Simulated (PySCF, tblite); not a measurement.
# methanimine (CH3N): infrared bands, NMR shifts and spin-spin couplings

What infrared bands, NMR shifts and spin-spin couplings should methanimine (CH3N) (`C=N`) show?

Programs: tblite 0.8.0 and PySCF 2.14.0, with density-fitted response routines of our own. Each step states its level of theory. These are calculated values for one molecule in the gas phase, unless marked as measured. Atoms count from 0, in the outputs and in this text.

## Step 1: The starting structure

5 atoms, charge 0, multiplicity 1; geometry from: GFN2-xTB.

Bonds of the start (Å): C0–N1 1.25, C0–H2 1.10, C0–H3 1.08, N1–H4 1.02.

## Step 2: Infrared spectrum with GFN2-xTB

What the job is given:

```
{"job": {"kind": "ir", "xc": "GFN2-xTB", "basis": "xTB"}, "charge": 0, "multiplicity": 1}
C     -0.388229     0.007827    -0.175126
N      0.736201    -0.532781    -0.221368
H     -0.615017     1.060992    -0.374816
H     -1.235438    -0.614421     0.087325
H      1.511106     0.081235    -0.471645
```

**Question.** This job is followed by: GIAO PBE0/pcSseg-1 NMR shielding, non-relativistic, gas phase; B3LYP/pcJ-1 indirect spin-spin coupling, non-relativistic, gas phase. Predict these results of the whole session: strongest single infrared mode (GFN2-xTB); zero-point energy (GFN2-xTB); 13C shifts against TMS (PBE0/pcSseg-1); 1H shifts against TMS (PBE0/pcSseg-1); 15N shifts against NH3 (PBE0/pcSseg-1); largest coupling of the table (B3LYP/pcJ-1).

The runs gave:

| quantity | value |
| --- | --- |
| strongest single infrared mode (GFN2-xTB) | 2871 cm⁻¹, 128 km/mol |
| zero-point energy (GFN2-xTB) | 24.1 kcal/mol |
| 13C shifts against TMS (PBE0/pcSseg-1) | 166.0 ppm |
| 1H shifts against TMS (PBE0/pcSseg-1) | 11.95, 8.15, 7.90 ppm |
| 15N shifts against NH3 (PBE0/pcSseg-1) | 396.1 ppm |
| largest coupling of the table (B3LYP/pcJ-1) | 1J(C,H) C0–H3, 182.3 Hz |

In words: No mode is imaginary among the 9: a minimum at this level. The strongest single mode, at 2871 cm⁻¹, moves mainly H2. GFN2-xTB is a fitted tight-binding method: band positions and strengths are rough. Its intensities can rank the bands wrongly. At PBE0/pcSseg-1: Shielding is most anisotropic at N1 (span 774 ppm, paramagnetic term -450 ppm). Of the pairs tabulated at B3LYP/pcJ-1, C0–H3 couples most strongly (182.3 Hz; Fermi contact 181.6 Hz).

**Sources of the measured values.**

The vibrational fundamentals are the best established values. They were measured by infrared absorption at $3.2\ \mathrm{K}$ on molecules isolated in solid para-hydrogen [2]. The matrix was deposited from methylamine, $\mathrm{Cl_2}$ and para-hydrogen, then photolysed to release Cl atoms and irradiated in the infrared [2]. Nine lines were assigned to methanimine, whose spectrum in this host was already known [2]; they match the nine modes of the molecule.

The N–H stretch lies at $3260.2\ \mathrm{cm^{-1}}$ and the two C–H stretches at $3022.4$ and $2912.1\ \mathrm{cm^{-1}}$ [2]. The C=N stretch is at $1637.4\ \mathrm{cm^{-1}}$, the $\mathrm{CH_2}$ scissor at $1450.2\ \mathrm{cm^{-1}}$ and the H–N–C bend at $1343.3\ \mathrm{cm^{-1}}$ [2]. The three lowest fundamentals are at $1125.1$, $1060.3$ and $1056.9\ \mathrm{cm^{-1}}$ [2]. The last two are an in-plane and an out-of-plane mode, so they are better matched by symmetry than by order.

Para-hydrogen perturbs the molecule little, and the gas-phase band origins lie within about $3\ \mathrm{cm^{-1}}$ of these lines. Anharmonicity matters far more: harmonic wavenumbers lie above the fundamentals, by roughly $100$ to $200\ \mathrm{cm^{-1}}$ for the N–H and C–H stretches and by some tens or less for the other modes.

The geometry comes from reference works and is not a fine test of a calculation. The C=N bond length is $1.273\ \mathrm{Å}$ and the N–H length $1.023\ \mathrm{Å}$ [4]; the H–N–C angle is $110.5^\circ$ [3].

The compiled first ionisation energy is $9.9\ \mathrm{eV}$ [1]. This is close to the known adiabatic threshold; the vertical energy is higher by about half an electronvolt.

The separate C–H lengths are doubtful. An older structure gives $1.081\ \mathrm{Å}$ for the bond anti to N–H and $1.103\ \mathrm{Å}$ for the syn bond [4]. The syn bond is indeed the longer, but the difference of $0.022\ \mathrm{Å}$ is several times too large. Their mean, $1.092\ \mathrm{Å}$, is the safer figure for comparison.

Sources

[1] a printed reference work, on gas-phase proton affinities and ionisation energies
[2] "A chemical link between methylamine and methylene imine and implications for interstellar glycine formation" (2022, doi:10.1038/s42004-022-00677-5)
[3] a printed reference work, on equilibrium geometries of small hydride molecules
[4] a printed reference work, on calculated and experimental geometries of small molecules

Wall time of the runs with 5 atoms in the input, where recorded: B3LYP/pcJ-1 indirect spin-spin coupling, 1.9 s; PBE0/pcSseg-1 NMR shielding, 2 s. They ran on one thread (processor not recorded). This isn't a like-for-like benchmark.
